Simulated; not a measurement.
# NaLi: geometry

The task, for NaLi: geometry.

Method: the levels named in each step.

2 further runs of the same task are left out: 2 for a known fault of the program.

**What was measured.**

LiNa, the free gas-phase molecule: measured properties

Q: How long is the bond?
A: A compiled Li–Na distance is 2.885 Å [7]. Another reference work gives rₑ = 2.81 Å for the X ¹Σ⁺ ground state [6], an old value that is too short beside the usual 2.89 Å. Its rotational constant, Bₑ = 0.396 cm⁻¹ [6], corresponds to the same short bond and is likewise doubtful; the usual value is near 0.376 cm⁻¹.

Q: What is the vibrational frequency?
A: The compiled spectroscopic ωₑ of the ground state is 257.0 cm⁻¹ [6]. This is already a harmonic constant, so it can be set beside a calculated harmonic frequency without an anharmonic correction.

Q: How strongly is the molecule bound?
A: Compiled energies for dissociation are 0.91 eV [2][3] and 86.6 ± 6.3 kJ/mol [4], which agree within the stated uncertainty. The 0.91 eV figure is an older one, slightly above the modern zero-kelvin value. Zero-point energy puts a zero-kelvin dissociation energy about 0.016 eV below the calculated well depth; at room temperature, to which the value in [2] refers, thermal terms of about 0.03 eV act the other way.

Q: What energy is needed to ionise it?
A: The compiled first ionisation energy is 5.05 ± 0.04 eV [1].

Q: What are its electric properties?
A: The compiled dipole moment is 0.463 D [5]. The average ground-state polarizability is 40 × 10⁻²⁴ cm³ [8], an old value better suited to a general check than to a fine test.

Sources

[1] a printed reference work, on gas-phase ionization energies and ion heats of formation
[2] a printed reference work, on covalent bonding in s-state diatomic molecules
[3] a printed reference work, on covalent bonding in simple diatomic molecules
[4] a printed reference work, on dissociation energies of small intermetallic molecules
[5] a printed reference work, on electric dipole moments of small molecules
[6] a printed reference work, on spectroscopic constants of diatomic molecules
[7] a printed reference work, on bond lengths in diatomic and molecular halides and metals
[8] a printed reference work, on average electric dipole polarizabilities of molecules

Compared below:

From Liu, Meijer, Perez-Rios, Phys. Chem. Chem. Phys. 22 (2020) 24191, for the gas of LiNa: dipole moment 0.47 D.

The runs below are set against these values where they give the same quantity.

## 1. Starting point

Bond lengths: Li1–Na2 2.928 Å.

Coordinates:

```xyz
2

Li    0.0000    0.0000   -0.1961
Na    0.0000    0.0000    2.7318
```

## 2. Relaxation, CCSD(T)/cc-pV(T+d)Z

The input, input.yaml:

```yaml
crystal:
  periodic: [false, false, false]
  atoms:
    - { symbol: Li, position_ang: [0.0, 0.0, -0.19610215] }
    - { symbol: Na, position_ang: [0.0, 0.0, 2.73178215] }
basis:
  gaussian: { orbitals: "cc-pV(T+d)Z.json" }
correlation:
  method: ccsd_t
relax:
  f_tol: 0.002
  max_steps: 40
```

The run is started by

```
$ dft run input.yaml --threads 2 --pin off --max-ram 5120MiB --backend cpu --events-out ev --progress --plain --runs-dir out
```

The program printed:

```text
Warning: RAYON_NUM_THREADS=2 ignored (pool sized by the plan → 2); use --threads N
The last accepted step is kept in <dir> (removed where the run ends without a failure and the disk answers)
Engine: dft, x86_64-unknown-linux-gnu
Functional definition: HF
  exchange = exact_x
  correlation = 0
436 factors; integrals over basis functions are off by at most 3.6e-4 eV
mean field evaluation 1: about -4606.6539 eV, gradient 2.5e0 eV
mean field evaluation 2: about -4606.6540 eV, gradient 2.5e0 eV
mean field evaluation 4: about -4606.6928 eV, gradient 1.3e-1 eV
mean field evaluation 8: about -4606.6931 eV, gradient 2.1e-4 eV
mean field -4606.69305186 eV, -169.2928471272 hartree, gradient 3.5e-6 eV, S^2 0.000000; 0 other end points of the search recorded, 0 dependent functions left out; unrestricted orbitals would lower it
mean field evaluation 16: about -4606.6779 eV, gradient 4.8e0 eV
1 core orbitals not correlated: weight in the atoms' cores, before any rotation towards them, 1.000 or more for the frozen orbitals, at most 0.000 for the correlated occupied ones
reference -4606.69305186 eV, -169.2928471272 hartree; 6, 6 occupied and 62, 62 virtual orbitals, 436 factors
second order -1.97200987 eV of doubles, -0.00000000 eV of singles
cycle   1  -2.18398888 eV  change   -2.1e-1 eV  update   6.8e-2
cycle   2  -2.33197723 eV  change   -1.5e-1 eV  update   3.6e-2
cycle   3  -2.33523357 eV  change   -3.3e-3 eV  update   9.1e-3
cycle   4  -2.33402614 eV  change    1.2e-3 eV  update   3.5e-3
cycle   5  -2.33592958 eV  change   -1.9e-3 eV  update   1.1e-3
cycle   6  -2.33588638 eV  change    4.3e-5 eV  update   4.1e-4
cycle   7  -2.33573089 eV  change    1.6e-4 eV  update   1.4e-4
cycle   8  -2.33575494 eV  change   -2.4e-5 eV  update   5.8e-5
cycle   9  -2.33576906 eV  change   -1.4e-5 eV  update   2.4e-5
cycle  10  -2.33576407 eV  change    5.0e-6 eV  update   8.3e-6
cycle  11  -2.33576425 eV  change   -1.8e-7 eV  update   3.1e-6
perturbative correction -0.02809282 eV, -0.0010323922 hartree
the calculation of the forces begins
relax step   1: F+E_penalty+E_count = -4609.05690894 eV  Δ(F+E_penalty+E_count) = +0.000e0 eV  max|allowed force component| = 6.860e-2 eV/Å  Δτ_max = 0.0000 Å  (32 SCF iters, accepted)
these checks for a lower state are left out or cut short: starts, cluster_reference, orbital_swaps, neighbouring_geometries, increment
436 factors; integrals over basis functions are off by at most 3.7e-4 eV
mean field -4606.69003789 eV, -169.2927363658 hartree, gradient 1.4e-6 eV, S^2 0.000000; 0 other end points of the search recorded, 0 dependent functions left out; unrestricted orbitals would lower it
1 core orbitals not correlated: weight in the atoms' cores, before any rotation towards them, 1.000 or more for the frozen orbitals, at most 0.000 for the correlated occupied ones
reference -4606.69003789 eV, -169.2927363658 hartree; 6, 6 occupied and 62, 62 virtual orbitals, 436 factors
second order -1.97575677 eV of doubles, -0.00000000 eV of singles
cycle   1  -2.18809397 eV  change   -2.1e-1 eV  update   6.8e-2
cycle   2  -2.33636929 eV  change   -1.5e-1 eV  update   3.6e-2
cycle   3  -2.33947418 eV  change   -3.1e-3 eV  update   9.0e-3
cycle   4  -2.33834234 eV  change    1.1e-3 eV  update   3.5e-3
cycle   5  -2.34027133 eV  change   -1.9e-3 eV  update   1.1e-3
cycle   6  -2.34021691 eV  change    5.4e-5 eV  update   4.2e-4
cycle   7  -2.34005874 eV  change    1.6e-4 eV  update   1.4e-4
cycle   8  -2.34008530 eV  change   -2.7e-5 eV  update   6.0e-5
cycle   9  -2.34009969 eV  change   -1.4e-5 eV  update   2.4e-5
cycle  10  -2.34009464 eV  change    5.0e-6 eV  update   8.4e-6
cycle  11  -2.34009470 eV  change   -5.9e-8 eV  update   3.1e-6
perturbative correction -0.02818764 eV, -0.0010358766 hartree
the calculation of the forces begins
relax step   2: F+E_penalty+E_count = -4609.05832023 eV  Δ(F+E_penalty+E_count) = -1.411e-3 eV  max|allowed force component| = 3.599e-2 eV/Å  Δτ_max = 0.0135 Å  (24 SCF iters, accepted)
these checks for a lower state are left out or cut short: starts, cluster_reference, orbital_swaps, neighbouring_geometries, increment
436 factors; integrals over basis functions are off by at most 3.8e-4 eV
mean field evaluation 32: about -4606.6854 eV, gradient 1.1e-1 eV
mean field -4606.68548942 eV, -169.2925692128 hartree, gradient 1.7e-6 eV, S^2 0.000000; 0 other end points of the search recorded, 0 dependent functions left out; unrestricted orbitals would lower it
1 core orbitals not correlated: weight in the atoms' cores, before any rotation towards them, 1.000 or more for the frozen orbitals, at most 0.000 for the correlated occupied ones
reference -4606.68548942 eV, -169.2925692128 hartree; 6, 6 occupied and 62, 62 virtual orbitals, 436 factors
second order -1.98000338 eV of doubles, -0.00000000 eV of singles
cycle   1  -2.19273759 eV  change   -2.1e-1 eV  update   6.8e-2
cycle   2  -2.34136058 eV  change   -1.5e-1 eV  update   3.5e-2
cycle   3  -2.34430719 eV  change   -2.9e-3 eV  update   9.0e-3
cycle   4  -2.34326183 eV  change    1.0e-3 eV  update   3.6e-3
cycle   5  -2.34522128 eV  change   -2.0e-3 eV  update   1.1e-3
cycle   6  -2.34515371 eV  change    6.8e-5 eV  update   4.3e-4
cycle   7  -2.34499241 eV  change    1.6e-4 eV  update   1.5e-4
cycle   8  -2.34502240 eV  change   -3.0e-5 eV  update   6.2e-5
cycle   9  -2.34503652 eV  change   -1.4e-5 eV  update   2.5e-5
cycle  10  -2.34503139 eV  change    5.1e-6 eV  update   8.4e-6
cycle  11  -2.34503135 eV  change    4.3e-8 eV  update   3.0e-6
perturbative correction -0.02830466 eV, -0.0010401772 hartree
the calculation of the forces begins
relax step   3: F+E_penalty+E_count = -4609.05882544 eV  Δ(F+E_penalty+E_count) = -5.052e-4 eV  max|allowed force component| = 2.392e-3 eV/Å  Δτ_max = 0.0148 Å  (23 SCF iters, accepted)
these checks for a lower state are left out or cut short: starts, cluster_reference, orbital_swaps, neighbouring_geometries, increment
436 factors; integrals over basis functions are off by at most 3.8e-4 eV
mean field -4606.68581149 eV, -169.2925810483 hartree, gradient 5.2e-6 eV, S^2 0.000000; 0 other end points of the search recorded, 0 dependent functions left out; unrestricted orbitals would lower it
1 core orbitals not correlated: weight in the atoms' cores, before any rotation towards them, 1.000 or more for the frozen orbitals, at most 0.000 for the correlated occupied ones
reference -4606.68581149 eV, -169.2925810483 hartree; 6, 6 occupied and 62, 62 virtual orbitals, 436 factors
second order -1.97973549 eV of doubles, -0.00000000 eV of singles
cycle   1  -2.19244491 eV  change   -2.1e-1 eV  update   6.8e-2
cycle   2  -2.34104534 eV  change   -1.5e-1 eV  update   3.5e-2
cycle   3  -2.34400151 eV  change   -3.0e-3 eV  update   9.0e-3
cycle   4  -2.34295019 eV  change    1.1e-3 eV  update   3.6e-3
cycle   5  -2.34490865 eV  change   -2.0e-3 eV  update   1.1e-3
cycle   6  -2.34484125 eV  change    6.7e-5 eV  update   4.3e-4
cycle   7  -2.34468029 eV  change    1.6e-4 eV  update   1.5e-4
cycle   8  -2.34470967 eV  change   -2.9e-5 eV  update   6.2e-5
cycle   9  -2.34472416 eV  change   -1.4e-5 eV  update   2.5e-5
cycle  10  -2.34471896 eV  change    5.2e-6 eV  update   8.4e-6
cycle  11  -2.34471907 eV  change   -1.1e-7 eV  update   3.0e-6
perturbative correction -0.02829700 eV, -0.0010398954 hartree
the calculation of the forces begins
relax step   4: F+E_penalty+E_count = -4609.05882756 eV  Δ(F+E_penalty+E_count) = -2.119e-6 eV  max|allowed force component| = 7.559e-5 eV/Å  Δτ_max = 0.0009 Å  (17 SCF iters, accepted)
436 factors; integrals over basis functions are off by at most 3.8e-4 eV
mean field -4606.68581149 eV, -169.2925810483 hartree, gradient 5.2e-6 eV, S^2 0.000000; 1 other end points of the search recorded, 0 dependent functions left out; unrestricted orbitals would lower it
mean field evaluation 64: about -4606.6671 eV, gradient 2.2e0 eV
1 core orbitals not correlated: weight in the atoms' cores, before any rotation towards them, 1.000 or more for the frozen orbitals, at most 0.000 for the correlated occupied ones
reference -4606.68581149 eV, -169.2925810483 hartree; 6, 6 occupied and 62, 62 virtual orbitals, 436 factors
second order -1.97973549 eV of doubles, -0.00000000 eV of singles
cycle   1  -2.19244491 eV  change   -2.1e-1 eV  update   6.8e-2
cycle   2  -2.34104534 eV  change   -1.5e-1 eV  update   3.5e-2
cycle   3  -2.34400151 eV  change   -3.0e-3 eV  update   9.0e-3
cycle   4  -2.34295019 eV  change    1.1e-3 eV  update   3.6e-3
cycle   5  -2.34490865 eV  change   -2.0e-3 eV  update   1.1e-3
cycle   6  -2.34484125 eV  change    6.7e-5 eV  update   4.3e-4
cycle   7  -2.34468029 eV  change    1.6e-4 eV  update   1.5e-4
cycle   8  -2.34470967 eV  change   -2.9e-5 eV  update   6.2e-5
cycle   9  -2.34472416 eV  change   -1.4e-5 eV  update   2.5e-5
cycle  10  -2.34471896 eV  change    5.2e-6 eV  update   8.4e-6
cycle  11  -2.34471907 eV  change   -1.1e-7 eV  update   3.0e-6
perturbative correction -0.02829700 eV, -0.0010398954 hartree
the calculation of the forces begins
Total energy: -4609.05882756 eV, -169.3797877804 hartree
Atom 0 at    -0.000000     0.000000    -0.168729 Å, force    -0.000000    -0.000000     0.000076 eV/Å
Atom 1 at     0.000000    -0.000000     2.704409 Å, force     0.000000     0.000000    -0.000076 eV/Å
Dipole moment:    -0.000000     0.000000     0.114147 e Å
```

Run time: 9.1 s. Hardware: 2 threads of Intel Xeon 6975P-C (Granite Rapids), shared host; peak memory 0.23 GiB.

Relaxation path:

```csv
step,energy from step 1 (eV),largest force component (eV/Å)
1,0.0000,0.0686
2,-0.0014,0.0360
3,-0.0019,0.0024
4,-0.0019,0.0001
```

Step 1 is the start.

Before: Bond lengths: Li1–Na2 2.928 Å.

After: Bond lengths: Li1–Na2 2.873 Å.

## 3. The levels compared

| level | Li1–Na2 (Å) | rotational constants (MHz) | dipole (D) | CPU time |
| --- | --- | --- | --- | --- |
| CCSD(T)/cc-pV(T+d)Z | 2.8731 | 11389 | 0.55 | 16 s |

Constants are for the commonest isotopes at the equilibrium geometry; times are CPU times of the relaxations.

## 4. Results

```
                      quantity    value
Li1–Na2 at CCSD(T)/cc-pV(T+d)Z  2.873 Å
```

In words: Against the measured dipole moment of LiNa, 0.47 D (Liu, Meijer, Perez-Rios, Phys. Chem. Chem. Phys. 22 (2020) 24191), the calculated 0.55 D is off by +16.7 %. That is CCSD(T)/cc-pV(T+d)Z.
